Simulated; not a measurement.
# CO (SMILES [C-]#[O+]): levels of theory compared

We compute a comparison of 6 runs (B2PLYP/STO-3G, CAM-B3LYP/STO-3G, PBE0/STO-3G, BCCD(T)/STO-3G, CCSDT/STO-3G, UCCSD(T)/STO-3G) of CO. 

Program for the calculation: unnamed code.

38 further runs of the same task are left out: 10 that didn't finish, 28 set aside as unsound or not needed.

**Experimental background.**

The most precise values are for electronically excited states of the gas, and each belongs to one isotopologue and one vibrational level. Term energies are counted from the lowest rovibrational level of $X\,^1\Sigma^+$.

For $^{13}\mathrm{C}^{17}\mathrm{O}$, Fourier-transform emission and vacuum-ultraviolet absorption spectra place the $v=0$ levels of $A\,^1\Pi$, $B\,^1\Sigma^+$ and $C\,^1\Sigma^+$ at $64757.7221 \pm 0.0010$, $86917.1236 \pm 0.0014$ and $91918.9416 \pm 0.0017\ \mathrm{cm^{-1}}$, the errors being one standard deviation of the fit only [3]. The absolute accuracy of the $B$ and $C$ energies is no better than $0.04\ \mathrm{cm^{-1}}$. The energy of $A\,^1\Pi$ between potential minima lies roughly $300\ \mathrm{cm^{-1}}$ above its $v=0$ term value, because the zero-point energy falls on excitation.

For $^{12}\mathrm{C}^{16}\mathrm{O}$, absorption and laser data give $A\,^1\Pi$ levels at $67675.9408 \pm 0.0006$ ($v=2$), $69088.368 \pm 0.018$ ($v=3$) and $70465.956 \pm 0.007\ \mathrm{cm^{-1}}$ ($v=4$) [6]. The successive spacings, $1412.43$ and $1377.59\ \mathrm{cm^{-1}}$, test an anharmonic potential curve rather than a harmonic frequency.

All these $A\,^1\Pi$ energies are deperturbed: the mixing with neighbouring states has been removed in a fit. They therefore compare with a calculation of the uncoupled state, not directly with observed lines. The mixing matters, since $I\,^1\Sigma^-$ ($v=3$) lies at $67696.79 \pm 0.03\ \mathrm{cm^{-1}}$ [6], only $21\ \mathrm{cm^{-1}}$ above $A\,^1\Pi$ ($v=2$).

The rotational constants of $^{13}\mathrm{C}^{17}\mathrm{O}$ include $1.493035 \pm 0.000018$ and $1.472586 \pm 0.000016\ \mathrm{cm^{-1}}$ for deperturbed $A\,^1\Pi$ with $v=0$ and $1$, and $1.8132349 \pm 0.0000093$ and $1.8095821 \pm 0.0000082\ \mathrm{cm^{-1}}$ for the $v=0$ levels of $B\,^1\Sigma^+$ and $C\,^1\Sigma^+$ [3]. They are to be compared with calculated $B_v$, using the masses of this isotopologue, and not with $B_e$.

For $d\,^3\Delta$ ($v=4$) in $^{12}\mathrm{C}^{16}\mathrm{O}$, absorption by gas at 900 K gives a spin-orbit constant of $-16.52 \pm 0.01\ \mathrm{cm^{-1}}$ and a spin-spin constant of $1.15 \pm 0.03\ \mathrm{cm^{-1}}$, from a fit that held the $A\,^1\Pi$ term energies and rotational constants at earlier values [1]. Both are effective parameters of that fit.

Higher up, laser photodissociation of $^{13}\mathrm{C}^{16}\mathrm{O}$ in a supersonic beam gives a band head at $107201.3 \pm 1.5\ \mathrm{cm^{-1}}$ for the $(5p\sigma)\,^1\Sigma^+$ state and an $R(0)$ line at $107291.4 \pm 1.5\ \mathrm{cm^{-1}}$ for $(5p\pi)\,^1\Pi$, both with $v'=0$ [5]. Neither is a vertical excitation energy.

The thermochemical values come from reference works and serve as general checks. At 298 K they are a formation enthalpy of $-110.54\ \mathrm{kJ/mol}$ [2], a combustion enthalpy of $-283.0\ \mathrm{kJ}$ per mole of CO [8] and a dissociation enthalpy of $256.9\ \mathrm{kcal/mol}$ [4], which is not a well depth. The standard entropy is $197.6\ \mathrm{J/(mol\,K)}$ [7].

The stretching band at $2090\ \mathrm{cm^{-1}}$ belongs to $\mathrm{C}^{18}\mathrm{O}$ formed in an electron-irradiated $^{13}\mathrm{C}^{18}\mathrm{O}{:}\mathrm{CS_2}$ ice at 7 K [9]. It is an anharmonic fundamental of a molecule in a solid, and so only an approximate guide to the free one.

Sources

[1] "VUV-synchrotron absorption studies of N$_2$ and CO at 900 K" (2015, arXiv:1501.03195)
[2] a printed reference work, on heat capacity and heats of formation for combustion
[3] "Fourier-transform spectroscopy of $^{13}$C$^{17}$O and deperturbation analysis of the A$^1\Pi$ ($\nu$ = 0 - 3) levels" (2022, arXiv:2204.11466)
[4] a printed reference work, on bond dissociation energies of gaseous molecules
[5] "Strong and selective isotope effect in the vacuum ultraviolet photodissociation branching ratios of carbon monoxide" (2019, doi:10.1038/s41467-019-11086-z)
[6] "Spectroscopy and perturbation analysis of the CO A$^1\Pi-$X$^1\Sigma^+$ (2,0), (3,0) and (4,0) bands" (2015, arXiv:1510.02509)
[7] a printed reference work, on thermochemical and physical properties of inorganic compounds
[8] a printed reference work, on standard thermochemical data of inorganic and organic substances
[9] "Ice origins of OCS and chemistry of CS2-bearing ice mantles" (2024, arXiv:2410.07736)

The runs below aren't set against these values.

## (1) The molecule

CO has 2 atoms, charge 0, and is taken as a singlet. As SMILES, `[C-]#[O+]`. The O2–C1 distance was set to 1.685 Å, away from the relaxed value.

Bond lengths: C1–O2 1.685 Å.

## (2) A single-point energy at B2PLYP/STO-3G (run 1)

File run.yaml:

```yaml
basis:
  gaussian: {orbitals: STO-3G}
crystal:
  periodic: [false, false, false]
  atoms:
    - {symbol: C, position_ang: [0.959804, -0.310201, 0.494402]}
    - {symbol: O, position_ang: [-0.479900, 0.155100, -0.247200]}
accuracy: high
correlation: {frozen_orbitals: {C: 1, O: 1}}
hamiltonian: {xc: {name: B2PLYP}}
```

The run is started by

```
$ dft run run.yaml --threads 1 --pin off --max-ram 2610MiB --events-out events.jsonl --progress --plain --runs-dir runs
```

The program printed:

```text
Warning: RAYON_NUM_THREADS=1 ignored (pool sized by the plan → 1); use --threads N
Functional definition: B2PLYP
  name "B2PLYP"
  parameter a = 0.53
  parameter c = 0.27
  exchange = (1 - a)*b88_x + a*exact_x
  correlation = (1 - c)*lyp_c + c*(mp2_os + mp2_ss)
149 factors; integrals over basis functions are off by at most 5.0e-8 eV
mean field evaluation 1: about -3019.4516 eV, gradient 5.1e1 eV
mean field evaluation 2: about -3019.4442 eV, gradient 5.1e1 eV
mean field evaluation 4: about -3021.6608 eV, gradient 4.7e1 eV
mean field evaluation 8: about -3029.5996 eV, gradient 1.6e0 eV
mean field evaluation 16: about -3029.6517 eV, gradient 6.3e-3 eV
mean field evaluation 32: about -3007.1120 eV, gradient 1.9e1 eV
mean field -3029.65174416 eV, -111.3376480260 hartree, gradient 8.8e-8 eV, S^2 0.000000; 2 other end points of the search recorded, 0 dependent functions left out; unrestricted orbitals would lower it
2 core orbitals not correlated: weight in the atoms' cores, before any rotation towards them, 1.000 or more for the frozen orbitals, at most 0.000 for the correlated occupied ones
reference -3029.65175399 eV, -111.3376483875 hartree; 5, 5 occupied and 3, 3 virtual orbitals, 149 factors
second order -13.46800032 eV of doubles, -0.00000000 eV of singles
Total energy: -3033.28811408 eV, -111.4712821559 hartree
```

It took 0.48 s on 1 thread of Intel Xeon Platinum 8375C at 2.90GHz (Ice Lake), shared host.

## (3) The energy at CAM-B3LYP/STO-3G (run 2)

File molecule.yaml:

```yaml
crystal:
  periodic: [false, false, false]
  atoms:
    - symbol: C
      position_ang: [0.959804, -0.310201, 0.494402]
    - symbol: O
      position_ang: [-0.479900, 0.155100, -0.247200]
basis:
  gaussian:
    orbitals: STO-3G
hamiltonian:
  xc: {name: CAM-B3LYP}
accuracy: high
```

The run is started by

```
$ dft run molecule.yaml --threads 1 --pin off --max-ram 2610MiB --events-out events.jsonl --progress --plain --runs-dir runs
```

The program printed:

```text
Warning: RAYON_NUM_THREADS=1 ignored (pool sized by the plan → 1); use --threads N
Functional definition: CAM-B3LYP
  name "CAM-B3LYP"
  parameter alpha = 0.19
  parameter beta = 0.46
  parameter omega = 0.33/bohr
  parameter ac = 0.81
  exchange = (1 - alpha - beta)*b88_x + beta*b88_x_sr(omega) + alpha*exact_x + beta*exact_x_lr(omega)
  correlation = (1 - ac)*vwn5_c + ac*lyp_c
149 factors; integrals over basis functions are off by at most 5.0e-8 eV
95 factors; integrals over basis functions are off by at most 6.7e-10 eV
mean field evaluation 1: about -3024.1754 eV, gradient 5.1e1 eV
mean field evaluation 2: about -2891.9658 eV, gradient 1.5e2 eV
mean field evaluation 4: about -3025.5436 eV, gradient 4.9e1 eV
mean field evaluation 8: about -3027.3364 eV, gradient 4.4e1 eV
mean field evaluation 16: about -3033.8658 eV, gradient 9.4e-7 eV
mean field -3033.86580166 eV, -111.4925117828 hartree, gradient 1.7e-8 eV, S^2 0.000000; 0 other end points of the search recorded, 0 dependent functions left out
reference -3033.86580897 eV, -111.4925120515 hartree; 7, 7 occupied and 3, 3 virtual orbitals, 149 factors
Total energy: -3033.86580897 eV, -111.4925120515 hartree
```

Wall time 0.4 s (1 thread of Intel Xeon Platinum 8375C at 2.90GHz (Ice Lake), shared host).

Run 3 isn't shown in full; the table further down has it.

## (4) A single-point energy at BCCD(T)/STO-3G (run 4)

File job.yaml:

```yaml
crystal:
  periodic: [false, false, false]
  atoms:
    - {symbol: C, position_ang: [0.959804, -0.310201, 0.494402]}
    - {symbol: O, position_ang: [-0.479900, 0.155100, -0.247200]}
basis:
  gaussian: {orbitals: STO-3G}
correlation: {method: bccd_t, frozen_orbitals: {C: 1, O: 1}}
accuracy: high
scf: {omitted_lower_state_checks: [cluster_reference, increment]}
```

The run is started by

```
$ dft run job.yaml --threads 1 --pin off --max-ram 2610MiB --events-out events.jsonl --progress --plain --runs-dir runs
```

The program printed, shortened:

```text
Warning: RAYON_NUM_THREADS=1 ignored (pool sized by the plan → 1); use --threads N
Functional definition: HF
  name "HF"
[...]
149 factors; integrals over basis functions are off by at most 5.0e-8 eV
[...]
mean field -3018.29171058 eV, -110.9201744923 hartree, gradient 1.3e-8 eV, S^2 0.000000; 1 other end points of the search recorded, 0 dependent functions left out; unrestricted orbitals would lower it
2 core orbitals not correlated: weight in the atoms' cores, before any rotation towards them, 1.000 or more for the frozen orbitals, at most 0.000 for the correlated occupied ones
reference -3018.29171058 eV, -110.9201744923 hartree; 5, 5 occupied and 3, 3 virtual orbitals, 149 factors
second order -5.29911654 eV of doubles, -0.00000000 eV of singles
cycle   1  -0.57508372 eV  change     4.7e0 eV  update   4.9e-1
[...]
cycle  28  -5.62124809 eV  change   9.3e-10 eV  update  2.6e-10
perturbative correction -1.81745703 eV, -0.0667903140 hartree
Total energy: -3025.73041570 eV, -111.1935418634 hartree
Checks for a lower state left out: cluster_reference, increment
```

Wall time 0.18 s (1 thread of Intel Xeon Platinum 8375C at 2.90GHz (Ice Lake), shared host).

Run 5 isn't shown in full; the table further down has it.

## (5) The energy at UCCSD(T)/STO-3G (run 6)

File molecule.yaml:

```yaml
crystal:
  periodic: [false, false, false]
  atoms:
    - {symbol: C, position_ang: [0.959804, -0.310201, 0.494402]}
    - {symbol: O, position_ang: [-0.479900, 0.155100, -0.247200]}
basis:
  gaussian:
    orbitals: STO-3G
magnetization:
  spin_polarized: true
  initial_magnetization: 0
correlation:
  method: ccsd_t
  frozen_orbitals: {C: 1, O: 1}
accuracy: high
scf:
  omitted_lower_state_checks: [cluster_reference, increment]
```

The run is started by

```
$ dft run molecule.yaml --threads 1 --pin off --max-ram 2610MiB --events-out events.jsonl --progress --plain --runs-dir runs
```

The program printed:

```text
Warning: RAYON_NUM_THREADS=1 ignored (pool sized by the plan → 1); use --threads N
[... 24 lines left out ...]
2 core orbitals not correlated: weight in the atoms' cores, before any rotation towards them, 1.000 or more for the frozen orbitals, at most 0.000 for the correlated occupied ones
[... 57 lines left out ...]
Total energy: -3025.53941679 eV, -111.1865227829 hartree
Checks for a lower state left out: cluster_reference, increment
```

Run time: 0.58 s. Hardware: 1 thread of Intel Xeon Platinum 8375C at 2.90GHz (Ice Lake), shared host.

## (6) The series

```
run             level  frozen core orbitals  energy (Eh)  wall time
  1     B2PLYP/STO-3G                     2  -111.471282     0.48 s
  2  CAM-B3LYP/STO-3G                     –  -111.492512      0.4 s
  3       PBE0/STO-3G                     –  -111.444372     0.32 s
  4    BCCD(T)/STO-3G                     2  -111.193542     0.18 s
  5      CCSDT/STO-3G                     2  -111.192804     0.22 s
  6   UCCSD(T)/STO-3G                     2  -111.186523     0.58 s
```

## (7) Summary of results

| quantity | value |
| --- | --- |
| run 6: total energy | -111.18652 Eh |
| run 6: correlation energy (2 core orbitals frozen) | -143.1 mEh |
| run 6: (T) correction | -11.68 mEh |
| run 6: ⟨S²⟩ of the reference determinant | 1.167 |
| run 6: T1 diagnostic | 0.184 |

Totals of different functionals can't be ranked against each other. In runs 1, 4, 5 the log says that unrestricted orbitals would lower the reference, so the values rest on an unstable closed-shell determinant (other closed-shell runs at this shape may share the fault). In runs 1, 2, 3, 4, 5, 6 the basis is minimal, so the values are rough. Spin contamination of the reference: run 6 ⟨S²⟩ = 1.17. Where it is this large, the reference is a mixture of spin states, and values that rest on it are in doubt. All runs together took 2.2 s, the longest 0.58 s.
